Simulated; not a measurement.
# CaO: relaxation and set-up runs, part 2 of 4

The task: find the equilibrium structure of CaO, then run the references that a scan would need.

DFT PBE, scalar-relativistic, plane waves, PAW. The steps go on from the part before.

### Step 3. Full relaxation

The COD cell was measured well above room temperature, so it is larger than a cold one.

input.yaml reads:

```yaml
crystal:
  lattice:
    - [0.0, 2.449, 2.449]
    - [2.449, 0.0, 2.449]
    - [2.449, 2.449, 0.0]
  atoms:
    - { symbol: Ca, position: [0.0, 0.0, 0.0] }
    - { symbol: O, position: [0.5, 0.5, 0.5] }
basis:
  ecutwfc: 420
kpoints:
  mp_grid: { grid: [8, 8, 8] }
hamiltonian:
  xc: pbe
scf:
  occupations: { method: gaussian, width: 0.02 }
output:
  forces: true
  stress: true
  eigenvalues: true
  write_density: true
  write_potential: true
  elf: true
  volumetric_format: npy
relax:
  adjacent_minimum: "off"
  f_tol: 0.005
  max_steps: 80
  cell: { stress_tol: 0.05 }
```

Launch:

```console
$ dft run input.yaml --threads 1 --pin off --max-ram 3072MiB --backend cpu --events-out ev --progress --plain --runs-dir out
```

Standard output:

```text
Warning: RAYON_NUM_THREADS=1 ignored (pool sized by the plan → 1); use --threads N
Engine: dft, x86_64-unknown-linux-gnu
Pseudopotentials: kind: paw
Pseudopotential: Ca, paw, valence charge 10, recommended cutoff 420 eV (normal), Ca.paw
Pseudopotential: O, paw, valence charge 6, recommended cutoff 420 eV (normal), O.paw
Functional definition: PBE
  parameter kappa = 0.804
  parameter beta = 0.06672455060314922
  exchange = pbe_x(kappa = kappa, mu = beta*pi^2/3)
  correlation = pbe_c(beta = beta)
Crystal: 2 atoms, lattice volume = 29.376 Å³
Basis set: ecut = 420 eV, 537 PW (Γ), exchange–correlation on 48×48×48 points (8 copies of the dense FFT grid, shifted against one another)
Bands: 12, of which v1, the nominal top of the filled ones, is band 8 counted from 1 (7 counted from 0)
Symmetry: 48 space group operations
Space group: Fm-3m (ITA 225), of the structure as read, at distance tolerance 3.1e-5 Å
k-points: 29 of 512
Non-local potential: Ca, projectors of the file, l = 0: 3, l = 1: 2, l = 2: 2
Non-local potential: O, projectors of the file, l = 0: 2, l = 1: 2, l = 2: 1
PAW form: soft (Blöchl's): semilocal exchange-correlation on the pseudo side does not see the compensation charge
PAW one-centre angular grid: Ca, 110 points (default); XC on 64 Gauss nodes
PAW one-centre angular grid: O, 110 points (default); XC on 64 Gauss nodes
Initial density: superposition of atomic densities (neutral atoms: chi_scale 0, normalization atom), corrected by the library's trained network
Initial wavefunctions: pseudopotential atomic-orbital guess
Functional: x = pbe(κ = 0.804, μ = 0.2195149727645171), c = pbe(β = 0.06672455060314922)
SCF iter   1: F=—  HF=-2387.707400 eV  |F-HF|=—  |Δ(HF+E_count)|=         —  Δρ=1.48e-3  dr2=6.10e-4  ethr=1.77e-3  ⟨swp⟩=7.3  Hψ=2455  notcnv=0
preconditioner: auto → none  [insulator: Δε(μ)=3.660 eV  Ē_g=17.893 eV  σ=0.020 eV  W_gap=1.00  n_scr=8 (ndim 8)  ℏωp=25.6 eV  f_vac=0.000  D(μ)=0.00/eV (n_scr^D=0)  ε∞_Penn≈3.1]
SCF iter   2: F=—  HF=-2387.707861 eV  |F-HF|=—  |Δ(HF+E_count)|=   4.61e-4  Δρ=2.83e-3  dr2=2.29e-3  ethr=3.81e-6  ⟨swp⟩=2.2  Hψ=903  notcnv=0
SCF iter   3: F=—  HF=-2387.707417 eV  |F-HF|=—  |Δ(HF+E_count)|=   4.44e-4  Δρ=9.15e-4  dr2=2.60e-4  ethr=3.81e-6  ⟨swp⟩=2.0  Hψ=516  notcnv=0
SCF iter   4: F=—  HF=-2387.707399 eV  |F-HF|=—  |Δ(HF+E_count)|=   1.75e-5  Δρ=4.81e-5  dr2=3.58e-7  ethr=1.63e-6  ⟨swp⟩=2.0  Hψ=435  notcnv=0
SCF iter   5: F=—  HF=-2387.707433 eV  |F-HF|=—  |Δ(HF+E_count)|=   3.41e-5  Δρ=4.24e-5  dr2=6.09e-7  ethr=2.24e-9  ⟨swp⟩=2.1  Hψ=555  notcnv=0
SCF iter   6: F=—  HF=-2387.707433 eV  |F-HF|=—  |Δ(HF+E_count)|=   1.10e-7  Δρ=2.08e-5  dr2=1.38e-7  ethr=2.24e-9  ⟨swp⟩=2.0  Hψ=391  notcnv=0
SCF iter   7: F=-2387.707433 eV  HF=-2387.707433 eV  |F-HF|=2.72e-8  |Δ(HF+E_count)|=   2.33e-8  Δρ=9.67e-6  dr2=3.08e-8  ethr=6.25e-10  ⟨swp⟩=6.9  Hψ=1552  notcnv=0
SCF 1 converged in 7 iterations: F = -2387.707433 eV  dr2 = 3.08e-8
relax step   1: F+E_penalty+E_count = -2387.70743333 eV  Δ(F+E_penalty+E_count) = +0.000e0 eV  max|allowed force component| = 1.035e-29 eV/Å  Δτ_max = 0.0000 Å  P = -3.993 GPa  Ω = 29.376 Å³  (7 SCF iters, dr2 threshold 1.00e-7 eV, accepted)
Crystal: 2 atoms, lattice volume = 27.888 Å³
Initial density: handed on by an earlier stage of this run
Initial wavefunctions: those handed on with the density
iter 1 solved again at ethr=8.43e-6 eV; its pass at ethr=3.10e-3 eV (dr2=1.35e-3 eV) is discarded
SCF iter   1: F=—  HF=-2387.724522 eV  |F-HF|=—  |Δ(HF+E_count)|=         —  Δρ=2.25e-3  dr2=1.41e-3  ethr=8.43e-6  ⟨swp⟩=1.1  Hψ=2490  notcnv=0
preconditioner: auto → none  [insulator: Δε(μ)=3.628 eV  Ē_g=18.087 eV  σ=0.020 eV  W_gap=1.00  n_scr=8 (ndim 8)  ℏωp=26.3 eV  f_vac=0.000  D(μ)=0.00/eV (n_scr^D=0)  ε∞_Penn≈3.1]
SCF iter   2: F=—  HF=-2387.724406 eV  |F-HF|=—  |Δ(HF+E_count)|=   1.16e-4  Δρ=1.04e-3  dr2=2.16e-4  ethr=8.43e-6  ⟨swp⟩=2.0  Hψ=664  notcnv=0
SCF iter   3: F=—  HF=-2387.724551 eV  |F-HF|=—  |Δ(HF+E_count)|=   1.45e-4  Δρ=4.16e-4  dr2=3.49e-5  ethr=1.35e-6  ⟨swp⟩=2.0  Hψ=479  notcnv=0
SCF iter   4: F=—  HF=-2387.724589 eV  |F-HF|=—  |Δ(HF+E_count)|=   3.75e-5  Δρ=3.81e-4  dr2=3.96e-5  ethr=2.18e-7  ⟨swp⟩=2.0  Hψ=461  notcnv=0
SCF iter   5: F=-2387.724583 eV  HF=-2387.724583 eV  |F-HF|=7.22e-8  |Δ(HF+E_count)|=   5.50e-6  Δρ=3.54e-5  dr2=1.38e-7  ethr=1.25e-9  ⟨swp⟩=7.0  Hψ=2425  notcnv=0
SCF 2 converged in 5 iterations: F = -2387.724583 eV  dr2 = 1.38e-7
relax step   2: F+E_penalty+E_count = -2387.72458317 eV  Δ(F+E_penalty+E_count) = -1.715e-2 eV  max|allowed force component| = 8.480e-30 eV/Å  Δτ_max = 0.0000 Å  P = +1.340 GPa  Ω = 27.888 Å³  energy of the carried Pulay correction = +3.757e-3 eV  (5 SCF iters, dr2 threshold 2.00e-7 eV, accepted)
Crystal: 2 atoms, lattice volume = 28.248 Å³
iter 1 solved again at ethr=6.62e-7 eV; its pass at ethr=3.10e-3 eV (dr2=1.06e-4 eV) is discarded
SCF iter   1: F=—  HF=-2387.725030 eV  |F-HF|=—  |Δ(HF+E_count)|=         —  Δρ=5.84e-4  dr2=9.04e-5  ethr=6.62e-7  ⟨swp⟩=2.0  Hψ=2476  notcnv=0
preconditioner: auto → none  [insulator: Δε(μ)=3.663 eV  Ē_g=18.046 eV  σ=0.020 eV  W_gap=1.00  n_scr=8 (ndim 8)  ℏωp=26.1 eV  f_vac=0.000  D(μ)=0.00/eV (n_scr^D=0)  ε∞_Penn≈3.1]
SCF iter   2: F=—  HF=-2387.725045 eV  |F-HF|=—  |Δ(HF+E_count)|=   1.53e-5  Δρ=2.44e-4  dr2=1.25e-5  ethr=5.65e-7  ⟨swp⟩=2.8  Hψ=637  notcnv=0
SCF iter   3: F=—  HF=-2387.725053 eV  |F-HF|=—  |Δ(HF+E_count)|=   8.08e-6  Δρ=8.34e-5  dr2=1.71e-6  ethr=7.84e-8  ⟨swp⟩=2.9  Hψ=596  notcnv=0
SCF iter   4: F=—  HF=-2387.725055 eV  |F-HF|=—  |Δ(HF+E_count)|=   1.58e-6  Δρ=1.14e-4  dr2=3.10e-6  ethr=1.07e-8  ⟨swp⟩=2.0  Hψ=464  notcnv=0
SCF iter   5: F=-2387.725054 eV  HF=-2387.725054 eV  |F-HF|=8.59e-9  |Δ(HF+E_count)|=   7.02e-7  Δρ=9.68e-6  dr2=1.52e-8  ethr=1.25e-9  ⟨swp⟩=5.9  Hψ=1898  notcnv=0
SCF 3 converged in 5 iterations: F = -2387.725054 eV  dr2 = 1.52e-8
relax step   3: F+E_penalty+E_count = -2387.72505428 eV  Δ(F+E_penalty+E_count) = -4.711e-4 eV  max|allowed force component| = 1.121e-29 eV/Å  Δτ_max = 0.0000 Å  P = -0.079 GPa  Ω = 28.248 Å³  energy of the carried Pulay correction = +2.831e-3 eV  (5 SCF iters, dr2 threshold 2.00e-7 eV, accepted)
Crystal: 2 atoms, lattice volume = 28.227 Å³
iter 1 solved again at ethr=1.98e-9 eV; its pass at ethr=3.10e-3 eV (dr2=3.17e-7 eV) is discarded
SCF iter   1: F=—  HF=-2387.725087 eV  |F-HF|=—  |Δ(HF+E_count)|=         —  Δρ=3.47e-5  dr2=2.80e-7  ethr=1.98e-9  ⟨swp⟩=2.0  Hψ=2410  notcnv=0
preconditioner: auto → none  [insulator: Δε(μ)=3.657 eV  Ē_g=18.047 eV  σ=0.020 eV  W_gap=1.00  n_scr=8 (ndim 8)  ℏωp=26.2 eV  f_vac=0.000  D(μ)=0.00/eV (n_scr^D=0)  ε∞_Penn≈3.1]
SCF iter   2: F=—  HF=-2387.725111 eV  |F-HF|=—  |Δ(HF+E_count)|=   2.42e-5  Δρ=1.55e-5  dr2=4.00e-8  ethr=1.75e-9  ⟨swp⟩=2.0  Hψ=551  notcnv=0
SCF iter   3: F=-2387.725111 eV  HF=-2387.725111 eV  |F-HF|=5.37e-9  |Δ(HF+E_count)|=   7.71e-9  Δρ=6.01e-6  dr2=8.08e-9  ethr=9.83e-11  ⟨swp⟩=6.9  Hψ=1625  notcnv=0
SCF 4 converged in 3 iterations: F = -2387.725111 eV  dr2 = 8.08e-9
relax step   4: F+E_penalty+E_count = -2387.72511143 eV  Δ(F+E_penalty+E_count) = -5.715e-5 eV  max|allowed force component| = 5.325e-30 eV/Å  Δτ_max = 0.0000 Å  P = -0.001 GPa  Ω = 28.227 Å³  energy of the carried Pulay correction = +2.883e-3 eV  (3 SCF iters, dr2 threshold 1.57e-8 eV, accepted)
Initial wavefunctions: pseudopotential atomic-orbital guess (no wavefunctions were taken with the density)
iter 1 solved again at ethr=5.06e-6 eV; its pass at ethr=3.10e-3 eV (dr2=8.10e-4 eV) is discarded
SCF iter   1: F=—  HF=-2387.722739 eV  |F-HF|=—  |Δ(HF+E_count)|=         —  Δρ=2.51e-4  dr2=2.80e-6  ethr=5.06e-6  ⟨swp⟩=2.6  Hψ=3222  notcnv=0
eigensolver tolerance schedule: the retry pair's looser diagonalisation over-reported the residual by 287.94 of it (diagonalisation noise at 0.89 of the residual, at the tolerance the schedule requests for it); recorded, not acted on — ethr = c·dr2/N_el stays at c = 1.0e-1
SCF iter   2: F=—  HF=-2387.722770 eV  |F-HF|=—  |Δ(HF+E_count)|=   3.02e-5  Δρ=1.28e-4  dr2=1.92e-6  ethr=1.75e-8  ⟨swp⟩=2.0  Hψ=499  notcnv=0
SCF iter   3: F=—  HF=-2387.722770 eV  |F-HF|=—  |Δ(HF+E_count)|=   5.07e-7  Δρ=8.02e-5  dr2=5.75e-7  ethr=1.20e-8  ⟨swp⟩=2.0  Hψ=442  notcnv=0
SCF iter   4: F=—  HF=-2387.722770 eV  |F-HF|=—  |Δ(HF+E_count)|=   3.99e-7  Δρ=7.49e-6  dr2=4.01e-9  ethr=3.60e-9  ⟨swp⟩=2.0  Hψ=464  notcnv=0
SCF iter   5: F=—  HF=-2387.722770 eV  |F-HF|=—  |Δ(HF+E_count)|=   7.00e-9  Δρ=1.14e-6  dr2=9.67e-11  ethr=2.51e-11  ⟨swp⟩=2.0  Hψ=450  notcnv=0
SCF iter   6: F=-2387.722770 eV  HF=-2387.722770 eV  |F-HF|=3.64e-12  |Δ(HF+E_count)|=  2.41e-10  Δρ=1.29e-7  dr2=1.51e-12  ethr=1.00e-12  ⟨swp⟩=5.0  Hψ=1334  notcnv=0
SCF 5 converged in 6 iterations: F = -2387.722770 eV  dr2 = 1.51e-12
relax step   5: F+E_penalty+E_count = -2387.72277043 eV  Δ(F+E_penalty+E_count) = +2.341e-3 eV  max|allowed force component| = 5.818e-30 eV/Å  Δτ_max = 0.0000 Å  P = -0.160 GPa  Ω = 28.227 Å³  stress off target by 1.60e-1 GPa  SCF on the basis re-selected at this cell (its energy is not comparable with the rows above)  (6 SCF iters)
basis re-selected at this cell: Δ(F+E_penalty+E_count) = +2.341e-3 eV, ΔP = -0.159 GPa vs the last step (what re-selecting the basis moved, of the pressure what is left beyond the Pulay correction that the steps carried, after the strain that the cell walked since its last selection, with what the two solves' SCF thresholds leave and, on support functions, any second-order correction that the steps lacked; it is no measure of the basis error at this ecutwfc). This SCF's stress stands 1.60e-1 GPa from its target on what of the cell is left free (relax.cell.stress_tol is 5.00e-2 GPa) and its largest allowed force component is 5.82e-30 eV/Å (relax.f_tol is 5.00e-3 eV/Å): not within both, so this SCF does not close the relaxation
Crystal: 2 atoms, lattice volume = 28.186 Å³
iter 1 solved again at ethr=8.38e-9 eV; its pass at ethr=3.10e-3 eV (dr2=1.34e-6 eV) is discarded
SCF iter   1: F=—  HF=-2387.722872 eV  |F-HF|=—  |Δ(HF+E_count)|=         —  Δρ=6.64e-5  dr2=1.17e-6  ethr=8.38e-9  ⟨swp⟩=2.0  Hψ=2397  notcnv=0
preconditioner: auto → none  [insulator: Δε(μ)=3.657 eV  Ē_g=18.053 eV  σ=0.020 eV  W_gap=1.00  n_scr=8 (ndim 8)  ℏωp=26.2 eV  f_vac=0.000  D(μ)=0.00/eV (n_scr^D=0)  ε∞_Penn≈3.1]
SCF iter   2: F=—  HF=-2387.722897 eV  |F-HF|=—  |Δ(HF+E_count)|=   2.52e-5  Δρ=2.83e-5  dr2=1.69e-7  ethr=7.34e-9  ⟨swp⟩=2.1  Hψ=548  notcnv=0
SCF iter   3: F=-2387.722897 eV  HF=-2387.722897 eV  |F-HF|=1.20e-8  |Δ(HF+E_count)|=   1.22e-7  Δρ=7.14e-6  dr2=1.06e-8  ethr=3.99e-10  ⟨swp⟩=8.0  Hψ=2172  notcnv=0
SCF 6 converged in 3 iterations: F = -2387.722897 eV  dr2 = 1.06e-8
relax step   6: F+E_penalty+E_count = -2387.72289739 eV  Δ(F+E_penalty+E_count) = -1.270e-4 eV  max|allowed force component| = 6.377e-30 eV/Å  Δτ_max = 0.0000 Å  P = -0.002 GPa  Ω = 28.186 Å³  energy of the carried Pulay correction = +1.061e-4 eV  (3 SCF iters, dr2 threshold 6.38e-8 eV, accepted)
iter 1 solved again at ethr=5.35e-6 eV; its pass at ethr=3.10e-3 eV (dr2=8.56e-4 eV) is discarded
SCF iter   1: F=—  HF=-2387.722721 eV  |F-HF|=—  |Δ(HF+E_count)|=         —  Δρ=1.42e-5  dr2=1.52e-8  ethr=5.35e-6  ⟨swp⟩=2.5  Hψ=3218  notcnv=0
eigensolver tolerance schedule: the retry pair's looser diagonalisation over-reported the residual by 56305.85 of it (diagonalisation noise at an unbounded share of the residual, at the tolerance the schedule requests for it); recorded, not acted on — ethr = c·dr2/N_el stays at c = 1.0e-1
preconditioner: auto → none  [insulator: Δε(μ)=3.658 eV  Ē_g=18.053 eV  σ=0.020 eV  W_gap=1.00  n_scr=8 (ndim 8)  ℏωp=26.2 eV  f_vac=0.000  D(μ)=0.00/eV (n_scr^D=0)  ε∞_Penn≈3.1]
SCF iter   2: F=—  HF=-2387.722748 eV  |F-HF|=—  |Δ(HF+E_count)|=   2.61e-5  Δρ=6.92e-6  dr2=4.83e-9  ethr=9.50e-11  ⟨swp⟩=2.6  Hψ=657  notcnv=0
SCF iter   3: F=—  HF=-2387.722748 eV  |F-HF|=—  |Δ(HF+E_count)|=   8.87e-9  Δρ=3.45e-6  dr2=2.94e-9  ethr=3.02e-11  ⟨swp⟩=2.0  Hψ=464  notcnv=0
SCF iter   4: F=—  HF=-2387.722748 eV  |F-HF|=—  |Δ(HF+E_count)|=  5.06e-10  Δρ=1.36e-6  dr2=3.76e-10  ethr=1.84e-11  ⟨swp⟩=2.0  Hψ=457  notcnv=0
SCF iter   5: F=—  HF=-2387.722748 eV  |F-HF|=—  |Δ(HF+E_count)|=  6.59e-11  Δρ=4.37e-7  dr2=2.48e-11  ethr=2.35e-12  ⟨swp⟩=2.0  Hψ=428  notcnv=0
SCF iter   6: F=-2387.722748 eV  HF=-2387.722748 eV  |F-HF|=0.00e0  |Δ(HF+E_count)|=  1.00e-11  Δρ=3.33e-8  dr2=2.13e-13  ethr=1.00e-12  ⟨swp⟩=5.0  Hψ=1245  notcnv=0
SCF 7 converged in 6 iterations: F = -2387.722748 eV  dr2 = 2.13e-13
relax step   7: F+E_penalty+E_count = -2387.72274751 eV  Δ(F+E_penalty+E_count) = +1.499e-4 eV  max|allowed force component| = 1.446e-30 eV/Å  Δτ_max = 0.0000 Å  P = -0.006 GPa  Ω = 28.186 Å³  stress off target by 5.98e-3 GPa  SCF on the basis re-selected at this cell (its energy is not comparable with the rows above)  (6 SCF iters)
basis re-selected at this cell: Δ(F+E_penalty+E_count) = +1.499e-4 eV, ΔP = -0.004 GPa vs the last step (what re-selecting the basis moved, of the pressure what is left beyond the Pulay correction that the steps carried, after the strain that the cell walked since its last selection, with what the two solves' SCF thresholds leave and, on support functions, any second-order correction that the steps lacked; it is no measure of the basis error at this ecutwfc). This SCF's stress stands 5.98e-3 GPa from its target on what of the cell is left free (relax.cell.stress_tol is 5.00e-2 GPa) and its largest allowed force component is 1.45e-30 eV/Å (relax.f_tol is 5.00e-3 eV/Å): within both
SCF converged after 6 iterations
Free energy (F): -2387.722748 eV
Harris-Foulkes:  -2387.722748 eV  (|F-HF|=0.00e0)
Internal energy: -2387.722748 eV  (E = F + TS)
E sigma→0 (E₀):  -2387.722748 eV
Fermi energy:    9.356192 eV
--- Per-component energies (eV) ---
  E_band       = -103.973550
  E_kinetic    = 455.686950
  E_local      = -899.551528  (includes V_loc(G=0)·N_el)
  E_nonlocal   = 111.438342
  E_hartree    = 298.313679
  E_xc         = -213.170115
  E_vxc        = -268.183996  (∫ρ·V_xc dr)
  E_paw        = -1016.248049  (= ΣΔE_a)
  E_vpaw       = -99.993068  (= ΣTr[D̂ρ^β])
  E_aug_tail   = 0.002388  (compensation charges beyond the density's cutoff)
  E_ewald      = -1124.194416
  E_smearing   = -0.000000  (= −TS)
  E_closure    = 0.000000  (closes the sum)
  Σ components = -2387.722748   (vs F -2387.722748, Δ=0.00e0)
--- Forces (eV/Å), atoms counted from 1 ---
  atom   1  Ca    -0.00000000     0.00000000     0.00000000
  atom   2  O      0.00000000     0.00000000    -0.00000000
  max |Σ_I F_I| component: 2.17e-30 eV/Å
--- Stress (GPa, compression-positive) ---
       -0.005981      -0.000000      -0.000000
       -0.000000      -0.005981      -0.000000
       -0.000000      -0.000000      -0.005981
  P = ⅓ Tr σ = -0.0060 GPa (-0.060 kbar)
--- Band table (eV; the first three rows and the last of 29) ---
  k-point 0: bands = ["-30.1752", "-10.9510", "-10.9510", "-10.9510", "-7.9602", "7.5273", "7.5273", "7.5273", "12.1344", "13.7264", "13.7264", "13.7264"]
  k-point 1: bands = ["-30.1614", "-11.1446", "-10.9586", "-10.9586", "-7.7561", "7.0004", "7.3247", "7.3247", "12.8141", "13.6842", "13.9841", "13.9841"]
  k-point 2: bands = ["-30.1278", "-11.5387", "-10.9767", "-10.9767", "-7.3352", "6.0186", "6.8892", "6.8892", "13.7414", "14.2663", "14.6598", "14.6598"]
  k-point 28: bands = ["-30.0503", "-11.3469", "-11.3446", "-11.3446", "-7.3678", "6.2737", "6.4735", "6.4735", "13.8016", "13.8016", "15.8119", "16.9650"]
--- Relaxed structure (5 steps of the walk, 5 accepted, 2 SCFs on fresh bases) ---
  F+E_penalty+E_count = -2387.72274751 eV   max|allowed force component| = 1.446e-30 eV/Å   (the final SCF, on the basis selected at the relaxed cell)
  cell:  # Å, volume = 28.1857 Å³
    - [-3.5906334610300668e-34, 2.4154596260462644, 2.4154596260462644]
    - [2.4154596260462644, 1.0150924953383141e-33, 2.4154596260462644]
    - [2.4154596260462644, 2.4154596260462644, 1.5811576339579128e-33]
  atoms:
    - { symbol: Ca, position: [-1.843159782414063e-36, 3.481524033458802e-36, 5.1198882844983255e-36] }
    - { symbol: O, position: [0.5, 0.5, 0.5] }
```

Wall time 3 s (1 thread of AMD EPYC 9R45 (Zen 5), shared host); peak memory 0.32 GiB.

Relaxation path:

| step | energy from step 1 (eV/cell) | largest force component (eV/Å) | pressure (GPa) | volume (Å³) |
| --- | --- | --- | --- | --- |
| 1 | 0.0000 | 0.0000 | -3.99 | 29.38 |
| 2 | -0.0172 | 0.0000 | 1.34 | 27.89 |
| 3 | -0.0176 | 0.0000 | -0.08 | 28.25 |
| 4 | -0.0177 | 0.0000 | 0.00 | 28.23 |
| 5 | -0.0153 | 0.0000 | -0.16 | 28.23 |
| 6 | -0.0155 | 0.0000 | 0.00 | 28.19 |
| 7 | -0.0153 | 0.0000 | -0.01 | 28.19 |

Step 1 is the start. Steps 5, 7 each repeat the geometry before them on a plane-wave basis chosen anew, so the energy can jump there without any move.

Lengths and angles in the start's conventional setting:

|  | before | after | change |
| --- | --- | --- | --- |
| a (Å) | 4.898 | 4.831 | -1.4 % |
| b (Å) | 4.898 | 4.831 | -1.4 % |
| c (Å) | 4.898 | 4.831 | -1.4 % |
| volume (Å³/atom) | 14.69 | 14.09 | -4.1 % |
| shortest distance (Å) | 2.449 | 2.415 | -1.4 % |
| space group (0.01 Å) | Fm-3m | Fm-3m | same |

The run keeps the 48 symmetry operations of the start, so it could not have lowered the symmetry.

(Continued in part 3 of 4.)
